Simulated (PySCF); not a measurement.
# CH2O2: excited-state relaxation, vibronic structure

What do calculations give for the excited-state relaxation, vibronic structure of CH2O2 (`O=CO`)?

Programs: PySCF 2.14.0, with routines of our own; each step states its level. All values are computed. Atoms count from 0.

**What is known from experiment.**

The thermochemical, structural and electrical data below are compiled values for the gas; the vibrational bands come from ices.

The formation enthalpy from the elements at 298 K is −378.6 kJ/mol [1], and another reference work gives a standard gas-phase value of −378.7 kJ/mol [3]. At 0 K the values are −371.6 kJ/mol [1] and −371.4 kJ/mol [2]. The 0 K pair is the simpler target, but a static atomisation energy must first be lowered by the molecule's zero-point energy, roughly 90 kJ/mol. A compiled atomisation enthalpy of 481.4 kcal/mol [11] rests on an old heat of formation and lies about 4 kcal/mol below the modern 298 K value, so it should not serve as a benchmark.

The proton affinity is 742.0 kJ/mol [7]; the carbonyl oxygen is the favoured site of protonation. The first ionisation energy is 11.33 eV [4], which matches the known adiabatic threshold; a vertical calculation should come out higher.

The dipole moment is 1.41 D [10]. This is the size known for the more stable conformer, whose hydroxyl hydrogen points towards the carbonyl oxygen. The other conformer has a dipole more than twice as large, so the conformer must be checked before comparing.

Rotational spectroscopy gives A = 77512.23 MHz, B = 12055.1 MHz and C = 10416.15 MHz in the A-reduction [6]. A separate ground-state value, A₀ = 2.58548 cm⁻¹ [5], agrees with the first of these to within about 2 MHz.

An older structure, derived from the spectra of several isotopic species, has bond lengths of 1.202 Å for C=O, 1.343 Å for C–O, 1.097 Å for C–H and 0.972 Å for O–H [5]. The angles are 124.9° for O–C=O, 124.1° for H–C=O and 106.3° for C–O–H [5]. Disagreements of a few thousandths of an ångström with a computed equilibrium geometry carry little weight.

The vibrational bands are a guide to assignment rather than a test of free-molecule frequencies. In CO or CO₂ ice containing about 10% HCOOH, infrared transmission shows a C–O stretch at 1154 cm⁻¹, assigned to the monomer and strongest in CO₂ [8]. In a 1:1 ice with water at 15 K, the C–O stretch is placed at 1211 cm⁻¹ [9]. The first is the closer to the free molecule, where this mode lies near 1100 cm⁻¹; hydrogen bonding to water probably accounts for much of the difference.

The same water ice gives the C=O stretch at 1685 cm⁻¹, the C–H stretch at 2932 cm⁻¹ and a C–H bend at 1067 cm⁻¹ [9]. The C=O band overlaps the water bend and lies well below its usual gas-phase position, by roughly 90 cm⁻¹. A further band at 1380 cm⁻¹ is labelled an OH/CH stretch [9], though at that wavenumber it can only be a bending mode.

Sources

[1] a printed reference work, on atmospheric reaction rates and gas-phase formation enthalpies
[2] a printed reference work, on standard thermodynamic properties of substances
[3] a printed reference work, on standard thermodynamic properties of chemical substances
[4] a printed reference work, on gas-phase proton affinities and ionisation energies
[5] a printed reference work, on rotational constants and structures of polyatomic molecules
[6] a printed reference work, on rotational and centrifugal distortion constants of asymmetric rotors
[7] a printed reference work, on gas-phase proton affinities of small molecules
[8] "Infrared spectroscopy of HCOOH in interstellar ice analogues" (2007, arXiv:0705.0002)
[9] "Processing of formic acid-containing ice by heavy and energetic cosmic ray analogues" (2014, arXiv:1411.1991)
[10] a printed reference work, on gas-phase electric dipole moments of small molecules
[11] a printed reference work, on atomization energies and formation heats of organic molecules

The runs below aren't set against these values.

## Step 1: The starting structure

5 atoms, charge 0, multiplicity 1; geometry from: GFN2-xTB.

## Step 2: Optimising the geometry at PBE0/def2-TZVP

Job settings and geometry (Å):

```
{"job": {"xc": "PBE0", "basis": "def2-TZVP", "grid": 1, "kind": "geom"}, "charge": 0, "multiplicity": 1}
O     -0.658784     1.126476    -0.554433
C     -0.413538     0.025410    -0.167133
O      0.782297    -0.538584    -0.158730
H     -1.155371    -0.678320     0.239912
H      1.454017     0.067870    -0.515247
```

Launch:

```
$ OMP_NUM_THREADS=1 python excited_run.py task.json out
```

One launch serves the whole session: the jobs run in the order shown.

The program printed:

```text
step   0  E = -189.63977299  max force = 0.013346
step   1  E = -189.64003316  max force = 0.002568
step   2  E = -189.64018708  max force = 0.001840
step   3  E = -189.64015406  max force = 0.003617
step   4  E = -189.64018355  max force = 0.001821
step   5  E = -189.64018876  max force = 0.001715
step   6  E = -189.64020416  max force = 0.000103
step   7  E = -189.64020416  max force = 0.000039
optimisation converged
```

Run time: 10 s. Hardware: 1 thread of Arm Neoverse V1, shared host; peak memory 0.4 GiB.

The steps of the relaxation:

```csv
step,energy from step 0 (eV),largest force component (eV/Å)
0,0.0000,0.6863
1,-0.0071,0.1321
2,-0.0113,0.0946
3,-0.0104,0.1860
4,-0.0112,0.0936
5,-0.0113,0.0882
6,-0.0117,0.0053
7,-0.0117,0.0020
```

Close pairs (by a distance rule), those that changed most:

```csv
bond,before (Å),after (Å),change (Å)
C1–O2,1.322,1.335,+0.013
O2–H4,0.973,0.969,-0.004
O0–C1,1.193,1.194,+0.002
C1–H3,1.101,1.099,-0.001
```

The next job starts from the end point, and lists it.

```csv
at the end point,value
point group (found at 0.08 Å tolerance),Cs
"rotational constants (GHz, main isotopes)","78.366, 12.196, 10.553"
dipole moment (D),1.55
```

## Step 3: Excited-state relaxation: TDA PBE0/def2-TZVP

Job settings and geometry (Å):

```
{"job": {"kind": "xopt", "state": "S1", "method": "TDA", "freq": true, "xc": "PBE0", "basis": "def2-TZVP", "grid": 1}, "charge": 0, "multiplicity": 1}
O     -0.697250     1.115742    -0.462699
C     -0.398879    -0.034704    -0.345867
O      0.805927    -0.483159     0.014178
H     -1.074816    -0.883953    -0.518606
H      1.370957     0.291263     0.156039
```

With the program's defaults for keys left out, this is: TDA PBE0/def2-TZVP excited-state geometry optimisation, gas phase.

The program printed:

```text
final grid: 20488 points
cycle   1  E = -189.4992026551  dE =  5.344e-01  |g| = 8.831e-01  |ddm| = 1.706e+00
cycle   2  E = -189.1727186928  dE =  3.265e-01  |g| = 1.599e+00  |ddm| = 1.409e+00
cycle   3  E = -189.6274346383  dE = -4.547e-01  |g| = 2.651e-01  |ddm| = 1.053e+00
cycle   4  E = -189.6392657803  dE = -1.183e-02  |g| = 7.442e-02  |ddm| = 1.585e-01
cycle   5  E = -189.6401679944  dE = -9.022e-04  |g| = 1.296e-02  |ddm| = 3.872e-02
cycle   6  E = -189.6402020502  dE = -3.406e-05  |g| = 3.234e-03  |ddm| = 8.649e-03
cycle   7  E = -189.6402040684  dE = -2.018e-06  |g| = 6.451e-04  |ddm| = 2.624e-03
cycle   8  E = -189.6402041574  dE = -8.895e-08  |g| = 8.110e-05  |ddm| = 5.273e-04
cycle   9  E = -189.6402041592  dE = -1.835e-09  |g| = 1.524e-05  |ddm| = 1.044e-04
cycle  10  E = -189.6402041593  dE = -5.565e-11  |g| = 4.140e-06  |ddm| = 1.573e-05
converged SCF energy = -189.6402041593

vertical S1 at the ground-state geometry: 5.9709 eV
step    E(state)/Eh    max force   excitation/eV  root
  0    -189.41122779   0.226046     6.1984      1
  1    -189.44555102   0.029783     4.6816      1
  2    -189.44589555   0.024942     3.4200      1
  3    -189.45080920   0.020584     3.9931      1
  4    -189.45160065   0.030941     2.5447      1
  5    -189.45469437   0.013296     3.1083      1
  6    -189.45510907   0.005791     3.2415      1
  7    -189.45522705   0.001453     3.3629      1
  8    -189.45523643   0.000465     3.3986      1
  9    -189.45523760   0.000516     3.4069      1
 10    -189.45523730   0.000338     3.4125      1
optimisation converged
vertical emission 3.4125 eV, adiabatic 5.0332 eV, Stokes shift 2.5583 eV, reorganisation 0.9377 (excited) and 1.6207 eV (ground)
in 1,4-dioxane: absorption 6.0254 eV (f = 0.0018, root 1), emission 3.5014 eV (f = 0.0012, root 1)
in water: absorption 6.1042 eV (f = 0.0018, root 1), emission 3.6224 eV (f = 0.0014, root 1)
zero-point change -0.0952 eV, 0-0 energy 4.9381 eV
frequencies of the excited state (cm-1): 301 386 905 1063 1197 1245 1402 3111 3809
```

It took 2.1 min on 1 thread of Arm Neoverse V1, shared host; peak memory 0.42 GiB.

In short:

```csv
quantity,value
"vertical absorption, S1",5.97 eV
"adiabatic energy, S1",5.03 eV
"vertical emission, S1",3.41 eV
"Stokes shift, S1",2.56 eV
"geometry moved (RMSD), S1",0.259 Å
```

Bonds of the start that changed most:

```csv
bond,start (Å),end (Å)
O0–C1,1.194,1.317
C1–O2,1.335,1.373
C1–H3,1.099,1.092
O2–H4,0.969,0.966
```

Orbitals, density, ELF and potential are computed afterwards from the orbital file.

Frontier orbitals at PBE0/def2-TZVP, with the share of their density that lies nearest to each atom:

```csv
orbital,energy (eV),lies on
HOMO,-8.55,O0 77 %; O2 15 %
LUMO,-0.09,C1 47 %; O0 29 %; H3 12 %
```

ELF in a plane through or near 5 of the atoms.

Values, 10 rows by 14 columns:
```
0.00 0.00 0.00 0.00 0.00 0.00 0.00 0.00 0.00 0.00 0.00 0.00 0.00 0.00
0.00 0.00 0.00 0.00 0.00 0.00 0.00 0.00 0.00 0.00 0.00 0.00 0.00 0.00
0.00 0.00 0.00 0.00 0.09 0.26 0.16 0.00 0.01 0.11 0.02 0.00 0.00 0.00
0.00 0.00 0.00 0.04 0.49 0.84 0.74 0.04 0.68 0.98 0.93 0.07 0.00 0.00
0.00 0.00 0.00 0.12 0.59 0.57 0.37 0.47 0.97 1.00 0.96 0.29 0.00 0.00
0.00 0.00 0.02 0.57 0.98 0.90 0.55 0.22 0.43 0.34 0.08 0.00 0.00 0.00
0.00 0.00 0.00 0.16 0.28 0.04 0.37 0.68 0.60 0.76 0.30 0.02 0.00 0.00
0.00 0.00 0.00 0.00 0.00 0.13 0.72 0.88 0.89 0.82 0.43 0.02 0.00 0.00
0.00 0.00 0.00 0.00 0.00 0.01 0.11 0.23 0.24 0.14 0.02 0.00 0.00 0.00
0.00 0.00 0.00 0.00 0.00 0.00 0.00 0.00 0.00 0.00 0.00 0.00 0.00 0.00
```
The map spans 8.1 Å across and 7.6 Å up, centred on the molecule. Atoms in the plane (x, y in Å): O0 (0.5, -1.2), C1 (0.4, 0.1), O2 (-0.8, 0.5), H3 (1.3, 0.7), H4 (-1.5, -0.1).

log10 of the density (e/Å³) in the same plane.

Values, 10 rows by 14 columns:
```
-4.0 -4.0 -4.0 -4.0 -4.0 -4.0 -4.0 -4.0 -4.0 -4.0 -4.0 -4.0 -4.0 -4.0
-4.0 -4.0 -4.0 -4.0 -4.0 -3.7 -3.7 -3.9 -4.0 -4.0 -4.0 -4.0 -4.0 -4.0
-4.0 -4.0 -4.0 -3.0 -2.3 -1.9 -2.0 -2.4 -2.4 -2.4 -2.8 -3.4 -4.0 -4.0
-4.0 -4.0 -3.3 -2.2 -1.2 -0.5 -0.5 -1.2 -1.0 -1.0 -1.7 -2.6 -3.6 -4.0
-4.0 -3.9 -2.7 -1.5 -0.3  0.7  0.8  0.0  0.2  0.1 -1.0 -2.1 -3.3 -4.0
-4.0 -3.8 -2.6 -1.4 -0.1  0.2  0.1  0.3  0.2 -0.5 -1.5 -2.5 -3.6 -4.0
-4.0 -4.0 -3.2 -2.3 -1.6 -1.4 -0.6  0.7  0.7 -0.3 -1.4 -2.5 -3.7 -4.0
-4.0 -4.0 -4.0 -3.4 -2.7 -1.9 -0.9  0.2  0.3 -0.6 -1.6 -2.7 -3.9 -4.0
-4.0 -4.0 -4.0 -4.0 -3.8 -2.8 -2.1 -1.6 -1.6 -1.9 -2.6 -3.5 -4.0 -4.0
-4.0 -4.0 -4.0 -4.0 -4.0 -4.0 -3.5 -3.0 -3.0 -3.4 -3.9 -4.0 -4.0 -4.0
```
The map spans 8.1 Å across and 7.6 Å up, centred on the molecule. Atoms in the plane (x, y in Å): O0 (0.5, -1.2), C1 (0.4, 0.1), O2 (-0.8, 0.5), H3 (1.3, 0.7), H4 (-1.5, -0.1).

On the surface of density 0.002 e/bohr³ the electrostatic potential runs, from the 1st to the 99th percentile, from -1.60 V near O0 to 2.87 V near H4.

## Step 4: Excited-state relaxation: UKS PBE0/def2-TZVP

Job settings and geometry (Å):

```
{"job": {"kind": "xopt", "state": "T1", "method": "UKS", "freq": true, "xc": "PBE0", "basis": "def2-TZVP", "grid": 1}, "charge": 0, "multiplicity": 1}
O     -0.697250     1.115742    -0.462699
C     -0.398879    -0.034704    -0.345867
O      0.805927    -0.483159     0.014178
H     -1.074816    -0.883953    -0.518606
H      1.370957     0.291263     0.156039
```

Level: UKS PBE0/def2-TZVP excited-state geometry optimisation, gas phase.

The program printed:

```text
final grid: 20488 points
cycle   1  E = -189.4992026551  dE =  5.344e-01  |g| = 8.831e-01  |ddm| = 1.706e+00
cycle   2  E = -189.1727186928  dE =  3.265e-01  |g| = 1.599e+00  |ddm| = 1.409e+00
cycle   3  E = -189.6274346383  dE = -4.547e-01  |g| = 2.651e-01  |ddm| = 1.053e+00
cycle   4  E = -189.6392657803  dE = -1.183e-02  |g| = 7.442e-02  |ddm| = 1.585e-01
cycle   5  E = -189.6401679944  dE = -9.022e-04  |g| = 1.296e-02  |ddm| = 3.872e-02
cycle   6  E = -189.6402020502  dE = -3.406e-05  |g| = 3.234e-03  |ddm| = 8.649e-03
cycle   7  E = -189.6402040684  dE = -2.018e-06  |g| = 6.451e-04  |ddm| = 2.624e-03
cycle   8  E = -189.6402041574  dE = -8.895e-08  |g| = 8.110e-05  |ddm| = 5.273e-04
cycle   9  E = -189.6402041592  dE = -1.835e-09  |g| = 1.524e-05  |ddm| = 1.044e-04
cycle  10  E = -189.6402041593  dE = -5.565e-11  |g| = 4.140e-06  |ddm| = 1.573e-05
converged SCF energy = -189.6402041593

vertical T1 at the ground-state geometry: 5.2943 eV
step    E(state)/Eh    max force   <S^2>
  0    -189.43618339   0.222827    2.0066
  1    -189.47225491   0.046231    2.0068
  2    -189.47651415   0.031457    2.0076
  3    -189.48353416   0.021708    2.0070
  4    -189.48565516   0.004251    2.0067
  5    -189.45582570   0.051635    2.0072
  6    -189.48116775   0.021579    2.0060
  7    -189.48530710   0.010087    2.0059
  8    -189.48601999   0.002708    2.0062
  9    -189.48604940   0.000438    2.0062
 10    -189.48605205   0.000407    2.0062
optimisation converged
vertical emission 2.2367 eV, adiabatic 4.1947 eV, Stokes shift 3.0576 eV, reorganisation 1.0996 (excited) and 1.9580 eV (ground)
zero-point change -0.1066 eV, 0-0 energy 4.0881 eV
frequencies of the excited state (cm-1): 302 335 913 1080 1143 1218 1350 3066 3826
```

Wall time 93 s (1 thread of Arm Neoverse V1, shared host); peak memory 0.44 GiB.

Key values:

```csv
quantity,value
"vertical gap at the ground-state geometry, T1",5.29 eV
"adiabatic energy, T1",4.19 eV
"vertical gap at the relaxed geometry, T1",2.24 eV
"difference of the two gaps, T1",3.06 eV
"geometry moved (RMSD), T1",0.312 Å
```

Bonds of the start that changed most:

```csv
bond,start (Å),end (Å)
O0–C1,1.194,1.341
C1–O2,1.335,1.372
O2–H4,0.969,0.964
C1–H3,1.099,1.094
```

## Step 5: Vibronic structure: TDA PBE0/def2-TZVP

Job settings and geometry (Å):

```
{"job": {"kind": "vib", "tda": true, "freq": true, "xc": "PBE0", "basis": "def2-TZVP", "grid": 1}, "charge": 0, "multiplicity": 1}
O     -0.697250     1.115742    -0.462699
C     -0.398879    -0.034704    -0.345867
O      0.805927    -0.483159     0.014178
H     -1.074816    -0.883953    -0.518606
H      1.370957     0.291263     0.156039
```

Method: TDA PBE0/def2-TZVP vertical-gradient vibronic structure (displaced harmonic oscillators, Condon), gas phase.

The program printed:

```text
final grid: 20488 points
cycle   1  E = -189.4992026551  dE =  5.344e-01  |g| = 8.831e-01  |ddm| = 1.706e+00
cycle   2  E = -189.1727186928  dE =  3.265e-01  |g| = 1.599e+00  |ddm| = 1.409e+00
cycle   3  E = -189.6274346383  dE = -4.547e-01  |g| = 2.651e-01  |ddm| = 1.053e+00
cycle   4  E = -189.6392657803  dE = -1.183e-02  |g| = 7.442e-02  |ddm| = 1.585e-01
cycle   5  E = -189.6401679944  dE = -9.022e-04  |g| = 1.296e-02  |ddm| = 3.872e-02
cycle   6  E = -189.6402020502  dE = -3.406e-05  |g| = 3.234e-03  |ddm| = 8.649e-03
cycle   7  E = -189.6402040684  dE = -2.018e-06  |g| = 6.451e-04  |ddm| = 2.624e-03
cycle   8  E = -189.6402041574  dE = -8.895e-08  |g| = 8.110e-05  |ddm| = 5.273e-04
cycle   9  E = -189.6402041592  dE = -1.835e-09  |g| = 1.524e-05  |ddm| = 1.044e-04
cycle  10  E = -189.6402041593  dE = -5.565e-11  |g| = 4.140e-06  |ddm| = 1.573e-05
converged SCF energy = -189.6402041593

Singlet excitations (eV, f): 5.971 (0.0016)  8.188 (0.0432)  9.097 (0.0027)  9.302 (0.1671)  9.464 (0.0005)  9.801 (0.1773)

State S1  5.9708 eV  f = 0.00158  H->L 0.99
  relaxed dipole 0.870 D, largest gradient of the excitation energy 0.1897 Eh/bohr
  mode    cm-1        S   lambda/meV  Raman
    7   1853.8    1.9935     458.2   1.000
    4   1148.4    0.6916      98.5   0.133
    5   1316.5    0.1632      26.6   0.041
    8   3065.1    0.0435      16.5   0.060
    1    636.0    0.0386       3.0   0.002
  reorganisation energy 0.6037 eV, total S 2.933, 0-0 5.3672 eV
  absorption maximum 5.827 eV, width 0.632 eV

State S4  9.3022 eV  f = 0.16714  H-1->L 0.47, H->L+2 0.33, H->L+1 0.13
  relaxed dipole 3.317 D, largest gradient of the excitation energy 0.1053 Eh/bohr
  mode    cm-1        S   lambda/meV  Raman
    7   1853.8    0.8399     193.0   1.000
    5   1316.5    0.3577      58.4   0.215
    8   3065.1    0.1068      40.6   0.348
    1    636.0    0.4468      35.2   0.063
    4   1148.4    0.1125      16.0   0.051
    9   3767.0    0.0208       9.7   0.102
    6   1404.5    0.0074       1.3   0.005
  reorganisation energy 0.3543 eV, total S 1.892, 0-0 8.9479 eV
  absorption maximum 9.180 eV, width 0.490 eV

State S6  9.8011 eV  f = 0.17731  H->L+2 0.63, H-1->L 0.22
  relaxed dipole 4.141 D, largest gradient of the excitation energy 0.0693 Eh/bohr
  mode    cm-1        S   lambda/meV  Raman
    4   1148.4    0.9115     129.8   1.000
    5   1316.5    0.4221      68.9   0.609
    7   1853.8    0.2708      62.2   0.774
    1    636.0    0.3650      28.8   0.123
    6   1404.5    0.1398      24.3   0.229
    9   3767.0    0.0076       3.6   0.090
    8   3065.1    0.0067       2.5   0.052
  reorganisation energy 0.3201 eV, total S 2.124, 0-0 9.4810 eV
  absorption maximum 9.631 eV, width 0.404 eV

State T1  5.3475 eV  f = 0.00000  H->L 0.99
  relaxed dipole 0.745 D, largest gradient of the excitation energy 0.1843 Eh/bohr
  mode    cm-1        S   lambda/meV  Raman
    7   1853.8    1.9058     438.0   1.000
    4   1148.4    0.7216     102.7   0.145
    5   1316.5    0.1337      21.8   0.035
    8   3065.1    0.0453      17.2   0.065
    6   1404.5    0.0158       2.7   0.005
  reorganisation energy 0.5837 eV, total S 2.826, 0-0 4.7639 eV
  absorption maximum 5.224 eV, width 0.632 eV
```

It took 5.5 s on 1 thread of Arm Neoverse V1, shared host; peak memory 0.44 GiB.

## Step 6: Summary of results

| quantity | value |
| --- | --- |
| point group | Cs |
| rotational constants (main isotopes) | 78.37, 12.20, 10.55 GHz |
| vertical absorption, S1 (step 3, TDA PBE0/def2-TZVP) | 5.97 eV |
| adiabatic energy, S1 (step 3, TDA PBE0/def2-TZVP) | 5.03 eV |
| vertical emission, S1 (step 3, TDA PBE0/def2-TZVP) | 3.41 eV |
| Stokes shift, S1 (step 3, TDA PBE0/def2-TZVP) | 2.56 eV |
| surface potential, 1st and 99th percentile | -1.60 V and 2.87 V |
| vertical gap at the ground-state geometry, T1 (step 4, UKS PBE0/def2-TZVP) | 5.29 eV |
| adiabatic energy, T1 (step 4, UKS PBE0/def2-TZVP) | 4.19 eV |
| vertical gap at the relaxed geometry, T1 (step 4, UKS PBE0/def2-TZVP) | 2.24 eV |
| difference of the two gaps, T1 (step 4, UKS PBE0/def2-TZVP) | 3.06 eV |
| S1: vertical, reorganisation, 0-0, total S (step 5, TDA PBE0/def2-TZVP, modes from PBE0/def2-TZVP) | 5.97, 0.60, 5.37 eV; 2.9 |
| S4: vertical, reorganisation, 0-0, total S (step 5, TDA PBE0/def2-TZVP, modes from PBE0/def2-TZVP) | 9.30, 0.35, 8.95 eV; 1.9 |
| S6: vertical, reorganisation, 0-0, total S (step 5, TDA PBE0/def2-TZVP, modes from PBE0/def2-TZVP) | 9.80, 0.32, 9.48 eV; 2.1 |

Over 7 steps the energy fell by 0.012 eV; of the close pairs, C1–O2 changed most, 1.322 to 1.335 Å. In step 3 (excited-state relaxation), among the bonds O0–C1 changes most, from 1.194 to 1.317 Å. In step 4 the harmonic model is doubtful. In step 4 (excited-state relaxation), among the bonds O0–C1 changes most, from 1.194 to 1.341 Å. The vibronic model keeps the ground-state modes and shifts them along the gradient alone, so it can miss much of the relaxation that a full optimisation finds. ΔSCF (UKS) and response values aren't on one footing and may follow different states, so their differences aren't method errors alone, and singlets and triplets from the two don't rank.
